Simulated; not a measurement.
# MnO (Manganosite): further runs on the relaxed cell, part 4 of 4

The task, for MnO (Manganosite): see whether it has a gap, which orbitals make up the states near it and how charge is shared and relax it again with other functionals.

DFT PBE, scalar-relativistic, plane waves, PAW. Earlier steps stand in the parts before. Steps at another level of theory say so in their titles or inputs.

## 5. The cell under PBE+D3(BJ)

The input, input.yaml:

```yaml
crystal:
  lattice:
    - [0.0, 2.2213307714, 2.2213307714]
    - [2.2213307714, 0.0, 2.2213307714]
    - [2.2213307714, 2.2213307714, 0.0]
  atoms:
    - { symbol: Mn, position: [0.0, 0.0, 0.0], spin: 4.44 }
    - { symbol: O, position: [0.5, 0.5, 0.5], spin: 0.25 }
basis:
  ecutwfc: 420
kpoints:
  mp_grid: { grid: [16, 16, 16] }
hamiltonian:
  xc: pbe
  dispersion: d3bj
scf:
  occupations: { method: gaussian, width: 0.1 }
output:
  forces: true
  stress: true
  eigenvalues: true
  populations: true
magnetization:
  spin_polarized: true
relax:
  adjacent_minimum: "off"
  f_tol: 0.005
  max_steps: 50
  cell: { stress_tol: 0.05 }
```

Launch:

```bash
$ dft run input.yaml --threads 1 --pin off --max-ram 2560MiB --backend cpu --events-out ev --progress --plain --runs-dir out
```

Output:

```text
Warning: RAYON_NUM_THREADS=1 ignored (pool sized by the plan → 1); use --threads N
Engine: dft, aarch64-unknown-linux-gnu
Pseudopotentials: kind: paw
Pseudopotential: Mn, paw, valence charge 15, recommended cutoff 420 eV (normal), Mn.paw
Pseudopotential: O, paw, valence charge 6, recommended cutoff 420 eV (normal), O.paw
Functional definition: PBE
  parameter kappa = 0.804
  parameter beta = 0.06672455060314922
  exchange = pbe_x(kappa = kappa, mu = beta*pi^2/3)
  correlation = pbe_c(beta = beta)
Crystal: 2 atoms, lattice volume = 21.921 Å³
Basis set: ecut = 420 eV, 411 PW (Γ), exchange–correlation on 48×48×48 points (8 copies of the dense FFT grid, shifted against one another)
Bands: 17, of which v1, the nominal top of the filled ones, is band 11 counted from 1 (10 counted from 0)
Symmetry: 48 space group operations
Space group: Fm-3m (ITA 225), of the structure as read, at distance tolerance 2.8e-5 Å
Magnetic group: BNS 225.116 (UNI 1618), of the structure as read, at distance tolerance 2.8e-5 Å
k-points: 145 of 4096
Non-local potential: Mn, projectors of the file, l = 0: 3, l = 1: 2, l = 2: 3, l = 3: 1
Non-local potential: O, projectors of the file, l = 0: 2, l = 1: 2, l = 2: 1
PAW form: soft (Blöchl's): semilocal exchange-correlation on the pseudo side does not see the compensation charge
PAW one-centre angular grid: Mn, 590 points (default); XC on 64 Gauss nodes
PAW one-centre angular grid: O, 110 points (default); XC on 64 Gauss nodes
Initial density: superposition of atomic densities (chi_scale 0.1, normalization cell, long waves kept (reshape's long-wave potential 0.00 eV rms))
Starting moments: Σ|m| = 4.69 μB on 2 of 2 sites
Initial wavefunctions: pseudopotential atomic-orbital guess
Functional: x = pbe(κ = 0.804, μ = 0.2195149727645171), c = pbe(β = 0.06672455060314922)
SCF iter   1: F=—  HF=-4466.855235 eV  |F-HF|=—  |Δ(HF+E_count)|=         —  Δρ=1.23e-1 (↑1.23e-1 ↓8.24e-2)  dr2=7.77e0  dr2_m=1.74e-1  M=4.525 μB ∫|m|=4.525 μB  β_m=0.30  ethr=3.10e-3  ⟨swp⟩=3.7  Hψ=19867  notcnv=0
Mixer restart at iter 1: flushing history
preconditioner: auto → none  [metal: Δε(μ)=0.002 eV  Ē_g=12.602 eV  σ=0.100 eV  W_gap=0.01  n_scr=8 (ndim 8)  ℏωp=28.6 eV  f_vac=0.000  D(μ)=0.90/eV (n_scr^D=8)  sad-step TF]
SCF iter   2: F=—  HF=-4465.851444 eV  |F-HF|=—  |Δ(HF+E_count)|=    1.00e0  Δρ=5.75e-2 (↑5.75e-2 ↓3.97e-2)  dr2=2.02e0  dr2_m=3.98e-2  M=4.558 μB ∫|m|=4.558 μB  β_m=0.42  ethr=3.10e-3  ⟨swp⟩=3.0  Hψ=11674  notcnv=0  defer=500
SCF iter   3: F=—  HF=-4465.961107 eV  |F-HF|=—  |Δ(HF+E_count)|=   1.10e-1  Δρ=1.57e-2 (↑1.57e-2 ↓1.22e-2)  dr2=8.52e-2  dr2_m=1.83e-3  M=4.600 μB ∫|m|=4.600 μB  β_m=0.59  ethr=3.10e-3  ⟨swp⟩=3.0  Hψ=10250  notcnv=0  defer=497
SCF iter   4: F=—  HF=-4466.448088 eV  |F-HF|=—  |Δ(HF+E_count)|=         —  Δρ=1.13e-2 (↑4.82e-3 ↓1.13e-2)  dr2=2.97e-2  dr2_m=6.98e-3  M=4.680 μB ∫|m|=4.680 μB  β_m=0.59  ethr=4.06e-4  ⟨swp⟩=2.0  Hψ=9664  notcnv=0  defer=497
Mixer restart at iter 4: flushing history
SCF iter   5: F=—  HF=-4466.538208 eV  |F-HF|=—  |Δ(HF+E_count)|=   9.01e-2  Δρ=1.19e-2 (↑1.19e-2 ↓6.06e-3)  dr2=9.89e-3  dr2_m=1.44e-2  M=4.734 μB ∫|m|=4.734 μB  β_m=0.67  ethr=1.42e-4  ⟨swp⟩=2.1  Hψ=8951  notcnv=0  defer=496
SCF iter   6: F=—  HF=-4466.554857 eV  |F-HF|=—  |Δ(HF+E_count)|=   1.66e-2  Δρ=5.00e-3 (↑2.45e-3 ↓5.00e-3)  dr2=9.86e-3  dr2_m=6.14e-4  M=4.733 μB ∫|m|=4.733 μB  β_m=0.68  ethr=4.71e-5  ⟨swp⟩=2.0  Hψ=10741  notcnv=0  defer=496
SCF iter   7: F=—  HF=-4466.560357 eV  |F-HF|=—  |Δ(HF+E_count)|=   5.50e-3  Δρ=1.20e-3 (↑1.20e-3 ↓1.17e-3)  dr2=9.80e-4  dr2_m=3.23e-5  M=4.764 μB ∫|m|=4.764 μB  β_m=0.65  ethr=4.69e-5  ⟨swp⟩=2.0  Hψ=8235  notcnv=0  defer=496
SCF iter   8: F=—  HF=-4466.561751 eV  |F-HF|=—  |Δ(HF+E_count)|=   1.39e-3  Δρ=5.69e-4 (↑5.69e-4 ↓1.83e-4)  dr2=7.15e-5  dr2_m=1.14e-5  M=4.763 μB ∫|m|=4.763 μB  β_m=0.67  ethr=4.67e-6  ⟨swp⟩=2.1  Hψ=8133  notcnv=0  defer=489
SCF iter   9: F=—  HF=-4466.561854 eV  |F-HF|=—  |Δ(HF+E_count)|=   1.04e-4  Δρ=1.36e-4 (↑1.36e-4 ↓9.13e-5)  dr2=1.06e-5  dr2_m=1.99e-7  M=4.761 μB ∫|m|=4.761 μB  β_m=0.83  ethr=3.41e-7  ⟨swp⟩=2.2  Hψ=6798  notcnv=0  defer=489
SCF iter  10: F=—  HF=-4466.561868 eV  |F-HF|=—  |Δ(HF+E_count)|=   1.40e-5  Δρ=8.27e-6 (↑4.47e-6 ↓8.27e-6)  dr2=1.34e-8  dr2_m=3.98e-9  M=4.761 μB ∫|m|=4.761 μB  β_m=0.92  ethr=5.03e-8  ⟨swp⟩=2.0  Hψ=6815  notcnv=0  defer=489
SCF iter  11: F=-4466.561868 eV  HF=-4466.561868 eV  |F-HF|=1.00e-10  |Δ(HF+E_count)|=   4.57e-9  Δρ=1.75e-6 (↑7.15e-7 ↓1.75e-6)  dr2=6.00e-10  dr2_m=1.66e-10  M=4.761 μB ∫|m|=4.761 μB  ethr=6.40e-11  ⟨swp⟩=4.4  Hψ=19257  notcnv=0
WARN: dispersion: an atom stands within reach of a switch of its C6 between two reference coordination numbers of its element: through that C6 alone, e_disp changes by 0.025 eV or more while the distances to its neighbours run over a stretch of 0.05 Å that contains this geometry (sites counted from 0 in the run's list of atoms or, in a supercell that it derives, in that cell's: here a list of 2) — site 0 (Mn): coordination number 5.794 (about 4.83 to 6.76 with every neighbour 0.05 Å farther or nearer), switch near 5.763 between the references 9.885 (weight 0.89) and 1.641 (weight 0.11), e_disp changing by some 0.25 eV. This is how the published method behaves, and the energy and the forces stay consistent. Where you compare this geometry's total energy with another's, compare their components.e_disp too, and, where the geometries are yours to choose, keep both on one side of the switch, which a site's coordination number tells: a relaxation that ends in reach of it can search the other side under relax.adjacent_minimum: search, except where no move that the cell, the constraints and the symmetry allow carries the atom there
SCF 1 converged in 11 iterations: F = -4466.561868 eV  dr2 = 6.00e-10
relax step   1: F+E_penalty+E_count = -4466.56186848 eV  Δ(F+E_penalty+E_count) = +0.000e0 eV  max|allowed force component| = 1.311e-29 eV/Å  Δτ_max = 0.0000 Å  P = +178.151 GPa  Ω = 21.921 Å³  (11 SCF iters, dr2 threshold 1.00e-7 eV, accepted)
[... from here on, the SCF cycles and remarks between the steps are left out ...]
relax step   2: F+E_penalty+E_count = -4466.53478240 eV  Δ(F+E_penalty+E_count) = +2.709e-2 eV  max|allowed force component| = 4.930e-30 eV/Å  Δτ_max = 0.0000 Å  P = -17.943 GPa  Ω = 25.286 Å³  energy of the carried Pulay correction = -1.208e-2 eV  (8 SCF iters, dr2 threshold 2.00e-7 eV, rejected (line search))
relax step   3: F+E_penalty+E_count = -4466.70378364 eV  Δ(F+E_penalty+E_count) = -1.419e-1 eV  max|allowed force component| = 2.827e-30 eV/Å  Δτ_max = 0.0000 Å  P = -11.504 GPa  Ω = 23.522 Å³  energy of the carried Pulay correction = -5.968e-3 eV  (10 SCF iters, accepted)
relax step   4: F+E_penalty+E_count = -4466.71864796 eV  Δ(F+E_penalty+E_count) = -1.486e-2 eV  max|allowed force component| = 2.998e-29 eV/Å  Δτ_max = 0.0000 Å  P = -10.730 GPa  Ω = 23.318 Å³  energy of the carried Pulay correction = -5.232e-3 eV  (7 SCF iters, dr2 threshold 2.00e-7 eV, accepted)
relax step   5: F+E_penalty+E_count = -4466.54283388 eV  Δ(F+E_penalty+E_count) = +1.758e-1 eV  max|allowed force component| = 6.475e-30 eV/Å  Δτ_max = 0.0000 Å  P = +2.576 GPa  Ω = 20.901 Å³  energy of the carried Pulay correction = +4.037e-3 eV  (8 SCF iters, dr2 threshold 2.00e-7 eV, rejected (line search))
relax step   6: F+E_penalty+E_count = -4466.78469717 eV  Δ(F+E_penalty+E_count) = -6.605e-2 eV  max|allowed force component| = 4.076e-29 eV/Å  Δτ_max = 0.0000 Å  P = -4.636 GPa  Ω = 22.118 Å³  energy of the carried Pulay correction = -7.560e-4 eV  (10 SCF iters, accepted)
relax step   7: F+E_penalty+E_count = -4466.54453963 eV  Δ(F+E_penalty+E_count) = +2.402e-1 eV  max|allowed force component| = 8.480e-30 eV/Å  Δτ_max = 0.0000 Å  P = -0.007 GPa  Ω = 21.360 Å³  energy of the carried Pulay correction = +2.199e-3 eV  (8 SCF iters, dr2 threshold 2.00e-7 eV, rejected (line search))
relax step   8: F+E_penalty+E_count = -4466.54084559 eV  Δ(F+E_penalty+E_count) = +2.439e-1 eV  max|allowed force component| = 5.621e-30 eV/Å  Δτ_max = 0.0000 Å  P = -1.844 GPa  Ω = 21.737 Å³  energy of the carried Pulay correction = +7.175e-4 eV  (10 SCF iters, rejected (line search))
relax step   9: F+E_penalty+E_count = -4466.56838200 eV  Δ(F+E_penalty+E_count) = +2.163e-1 eV  max|allowed force component| = 7.281e-30 eV/Å  Δτ_max = 0.0000 Å  P = +220.623 GPa  Ω = 21.927 Å³  energy of the carried Pulay correction = -2.034e-5 eV  (9 SCF iters, rejected (line search))
relax step  10: F+E_penalty+E_count = -4466.78482460 eV  Δ(F+E_penalty+E_count) = -1.274e-4 eV  max|allowed force component| = 6.705e-30 eV/Å  Δτ_max = 0.0000 Å  P = -4.417 GPa  Ω = 22.114 Å³  energy of the carried Pulay correction = -7.408e-4 eV  (9 SCF iters, accepted)
relax step  11: F+E_penalty+E_count = -4466.78046658 eV  Δ(F+E_penalty+E_count) = +4.358e-3 eV  max|allowed force component| = 5.916e-30 eV/Å  Δτ_max = 0.0000 Å  P = +53.461 GPa  Ω = 22.034 Å³  energy of the carried Pulay correction = -4.340e-4 eV  (6 SCF iters, dr2 threshold 2.00e-7 eV, rejected (line search))
relax step  12: F+E_penalty+E_count = -4466.78500910 eV  Δ(F+E_penalty+E_count) = -1.845e-4 eV  max|allowed force component| = 2.958e-30 eV/Å  Δτ_max = 0.0000 Å  P = -3.991 GPa  Ω = 22.108 Å³  energy of the carried Pulay correction = -7.174e-4 eV  (9 SCF iters, accepted)
relax step  13: F+E_penalty+E_count = -4466.78232314 eV  Δ(F+E_penalty+E_count) = +2.686e-3 eV  max|allowed force component| = 5.095e-30 eV/Å  Δτ_max = 0.0000 Å  P = +37.281 GPa  Ω = 22.041 Å³  energy of the carried Pulay correction = -4.598e-4 eV  (5 SCF iters, dr2 threshold 2.00e-7 eV, rejected (line search))
relax step  14: F+E_penalty+E_count = -4466.78539787 eV  Δ(F+E_penalty+E_count) = -3.888e-4 eV  max|allowed force component| = 3.303e-30 eV/Å  Δτ_max = 0.0000 Å  P = -1.923 GPa  Ω = 22.091 Å³  energy of the carried Pulay correction = -6.530e-4 eV  (9 SCF iters, accepted)
relax step  15: F+E_penalty+E_count = -4466.78548054 eV  Δ(F+E_penalty+E_count) = -8.268e-5 eV  max|allowed force component| = 4.497e-29 eV/Å  Δτ_max = 0.0000 Å  P = +1.643 GPa  Ω = 22.077 Å³  energy of the carried Pulay correction = -5.998e-4 eV  (4 SCF iters, dr2 threshold 2.00e-7 eV, accepted)
relax step  16: F+E_penalty+E_count = -4466.78548527 eV  Δ(F+E_penalty+E_count) = -4.723e-6 eV  max|allowed force component| = 9.729e-30 eV/Å  Δτ_max = 0.0000 Å  P = -0.060 GPa  Ω = 22.083 Å³  energy of the carried Pulay correction = -6.208e-4 eV  (2 SCF iters, dr2 threshold 2.00e-7 eV, accepted)
relax step  17: F+E_penalty+E_count = -4466.78548613 eV  Δ(F+E_penalty+E_count) = -8.591e-7 eV  max|allowed force component| = 7.100e-30 eV/Å  Δτ_max = 0.0000 Å  P = -0.003 GPa  Ω = 22.082 Å³  energy of the carried Pulay correction = -6.200e-4 eV  (4 SCF iters, dr2 threshold 9.05e-9 eV, accepted)
relax step  18: F+E_penalty+E_count = -4466.78610325 eV  Δ(F+E_penalty+E_count) = -6.171e-4 eV  max|allowed force component| = 1.039e-29 eV/Å  Δτ_max = 0.0000 Å  P = +0.043 GPa  Ω = 22.082 Å³  stress off target by 4.30e-2 GPa  SCF on the basis re-selected at this cell (its energy is not comparable with the rows above)  (7 SCF iters)
basis re-selected at this cell: Δ(F+E_penalty+E_count) = -6.171e-4 eV, ΔP = +0.046 GPa vs the last step (what re-selecting the basis moved, of the pressure what is left beyond the Pulay correction that the steps carried, after the strain that the cell walked since its last selection, with what the two solves' SCF thresholds leave and, on support functions, any second-order correction that the steps lacked; it is no measure of the basis error at this ecutwfc). This SCF's stress stands 4.30e-2 GPa from its target on what of the cell is left free (relax.cell.stress_tol is 5.00e-2 GPa) and its largest allowed force component is 1.04e-29 eV/Å (relax.f_tol is 5.00e-3 eV/Å): within both
SCF converged after 7 iterations
Magnetization: 4.7802 μB (12.8901 up, 8.1099 down)
Absolute magnetization: 4.7802 μB (∫|ρ↑−ρ↓|, with the PAW one-centre terms)
Spin contamination: 0.0110 ħ² per cell (⟨S²⟩ above its minimum at these occupations)
Per-site moments (μB) at R_I (Å): [(4.056941155292192, 0.9185368864256488), (0.23213561404329008, 0.9185368864256488)]
Free energy (F): -4466.786103 eV
Harris-Foulkes:  -4466.786103 eV  (|F-HF|=1.82e-12)
Internal energy: -4466.781093 eV  (E = F + TS)
E sigma→0 (E₀):  -4466.783598 eV
Entropy (-TS):   -0.005010 eV (-2.505 meV/atom)
Fermi energy:    13.315366 eV
--- Per-component energies (eV) ---
  E_band       = -249.252586
  E_kinetic    = 473.852775
  E_local      = -2237.271903  (includes V_loc(G=0)·N_el)
  E_nonlocal   = 302.611139
  E_hartree    = 896.763223
  E_xc         = -184.474020
  E_vxc        = -235.654356  (∫ρ·V_xc dr)
  E_paw        = -1465.963633  (= ΣΔE_a)
  E_vpaw       = -346.319123  (= ΣTr[D̂ρ^β])
  E_aug_tail   = 0.002397  (compensation charges beyond the density's cutoff)
  E_ewald      = -2251.687958
  E_disp       = -0.613112  (pairwise vdW)
  E_smearing   = -0.005010  (= −TS)
  E_closure    = -0.000000  (closes the sum)
  Σ components = -4466.786103   (vs F -4466.786103, Δ=0.00e0)
--- Forces (eV/Å), atoms counted from 1 ---
  atom   1  Mn    -0.00000000     0.00000000    -0.00000000
  atom   2  O      0.00000000    -0.00000000     0.00000000
  max |Σ_I F_I| component: 2.02e-29 eV/Å
--- Stress (GPa, compression-positive) ---
        0.043040      -0.000000      -0.000000
       -0.000000       0.043040      -0.000000
       -0.000000      -0.000000       0.043040
  P = ⅓ Tr σ = 0.0430 GPa (0.430 kbar)
--- Band table (eV; the first three rows and the last of 290) ---
  k-point 0 ↑: bands = ["-68.2946", "-37.0341", "-37.0341", "-37.0341", "-6.9352", "9.5654", "9.5654", "9.5654", "10.1053", "10.1053", "10.1053", "10.6311", "10.6311", "12.7419", "27.2304", "29.4910", "29.4910"]
  k-point 1 ↑: bands = ["-68.2944", "-37.0365", "-37.0344", "-37.0344", "-6.9019", "9.1420", "9.2993", "9.2993", "10.1652", "10.1652", "10.2572", "10.8855", "10.8855", "13.0446", "26.7294", "29.3625", "29.3625"]
  k-point 2 ↑: bands = ["-68.2937", "-37.0434", "-37.0353", "-37.0353", "-6.8057", "8.3705", "8.8406", "8.8406", "10.2651", "10.2651", "10.4208", "11.3843", "11.3843", "13.7495", "25.6247", "28.8972", "28.8972"]
  k-point 144 ↓: bands = ["-63.5143", "-32.4013", "-32.4013", "-32.3816", "-5.4946", "7.6255", "7.6255", "8.0945", "14.5980", "14.5980", "15.4578", "15.7322", "16.2260", "22.1181", "22.9084", "22.9084", "25.7163"]
--- Relaxed structure (17 steps of the walk, 10 accepted, 1 SCFs on fresh bases) ---
  F+E_penalty+E_count = -4466.78610325 eV   max|allowed force component| = 1.039e-29 eV/Å   (the final SCF, on the basis selected at the relaxed cell)
  cell:  # Å, volume = 22.0825 Å³
    - [-2.5315266212608936e-33, 2.226756088304603, 2.226756088304603]
    - [2.226756088304603, -5.451525600473795e-34, 2.226756088304603]
    - [2.226756088304603, 2.226756088304603, 7.6512683656073245e-34]
  atoms:
    - { symbol: Mn, position: [-1.2801932048997918e-47, 1.193560875485225e-47, 1.152570949252963e-47] }
    - { symbol: O, position: [0.5, 0.5, 0.5] }
--- Löwdin populations: 2 sites ---
  site symbol       q [e]    m [muB]
     0     Mn     13.8561     4.4843
     1      O      7.0257     0.2815
  spilling = 0.005627 (of n_electrons = 21.000000)
```

It took 2.6 min on 1 thread of an Arm CPU, shared host; peak memory 0.39 GiB.

Step by step:

```csv
step,E - E(step 1) (eV/cell),largest force component (eV/Å),pressure (GPa),volume (Å³)
1,0.0000,0.0000,178.15,21.92
2,0.0271,0.0000,-17.94,25.29
3,-0.1419,0.0000,-11.50,23.52
4,-0.1568,0.0000,-10.73,23.32
5,0.0190,0.0000,2.58,20.90
6,-0.2228,0.0000,-4.64,22.12
7,0.0173,0.0000,-0.01,21.36
8,0.0210,0.0000,-1.84,21.74
9,-0.0065,0.0000,220.62,21.93
10,-0.2230,0.0000,-4.42,22.11
11,-0.2186,0.0000,53.46,22.03
12,-0.2231,0.0000,-3.99,22.11
13,-0.2205,0.0000,37.28,22.04
14,-0.2235,0.0000,-1.92,22.09
15,-0.2236,0.0000,1.64,22.08
16,-0.2236,0.0000,-0.06,22.08
17,-0.2236,0.0000,0.00,22.08
18,-0.2242,0.0000,0.04,22.08
```

Step 1 is the start. Step 18 repeats the geometry before it on a plane-wave basis chosen anew for that cell, so its energy need not be comparable with the rows above. Steps 2, 5, 7, 8, 9, 11, 13 were tried and not accepted.

Lengths and angles in the start's conventional setting:

|  | before | after | change |
| --- | --- | --- | --- |
| a (Å) | 4.443 | 4.454 | +0.2 % |
| b (Å) | 4.443 | 4.454 | +0.2 % |
| c (Å) | 4.443 | 4.454 | +0.2 % |
| volume (Å³/atom) | 10.96 | 11.04 | +0.7 % |
| shortest distance (Å) | 2.221 | 2.227 | +0.2 % |
| space group (0.01 Å) | Fm-3m | Fm-3m | same |

The run keeps the 48 symmetry operations of the start, so it could not have lowered the symmetry.

By site:

```csv
atom,moment in the atom's sphere (μB),Löwdin electrons
Mn1,4.06,13.86
O2,0.23,7.03
```

## 6. One structure, several functionals

Lengths are those of the vectors of the cell that was run.

```csv
functional,a (Å),b (Å),c (Å),volume (Å³/atom),against the listed cell,gap on the mesh (eV)
PBE,3.141,3.141,3.141,10.96,-0.2 %,0.00
PBEsol,3.068,3.068,3.068,10.21,-7.1 %,0.00
LDA,2.982,2.982,2.982,9.38,-14.6 %,0.00
PBE+D3(BJ),3.149,3.149,3.149,11.04,+0.5 %,0.00
```

## 7. Outcome

The summary covers parts 1 to 4.

| quantity | value |
| --- | --- |
| gap | none (metal) |
| states at the Fermi level | 1.00 per eV per cell |
| Bader charges | Mn +1.38, O -1.38 e |

There is no gap at this level. Of the projected weight within 0.25 eV of the Fermi level, the largest part is Mn 3d (68 %) and O 2p (30 %). Bader charges reach 1.4 e, so charge transfer in this metal is strong. The volumes rise in the order LDA, PBEsol, PBE, PBE+D3(BJ), over 17.8 %. PBE comes nearest to the reported cell (-0.2 %), which holds thermal expansion that these runs lack. The log warns that the dispersion term switches its coefficients with the atoms' coordination near these geometries, so kinks or extra dips may come from it and not from the bonding. With one magnetic atom in the cell only ferromagnetic order fits, and no U was applied, so an antiferromagnetic state was not tested. Without a U such compounds often come out metallic though many are antiferromagnetic insulators. Against the measured lattice constant a of MnO, 4.445 Å (300 K; quoted in “Spin-phonon interaction increased by compressive strain in antiferromagnetic MnO thin films”, 2019, arxiv:1906.06842), the calculated 4.339 Å is off by -2.4 %. 2 values of this kind are on record in papers (4.445 to 4.4457 Å); this one was drawn at random among those near their median. That is the cell relaxed with PBEsol. The calculation is for a static lattice.
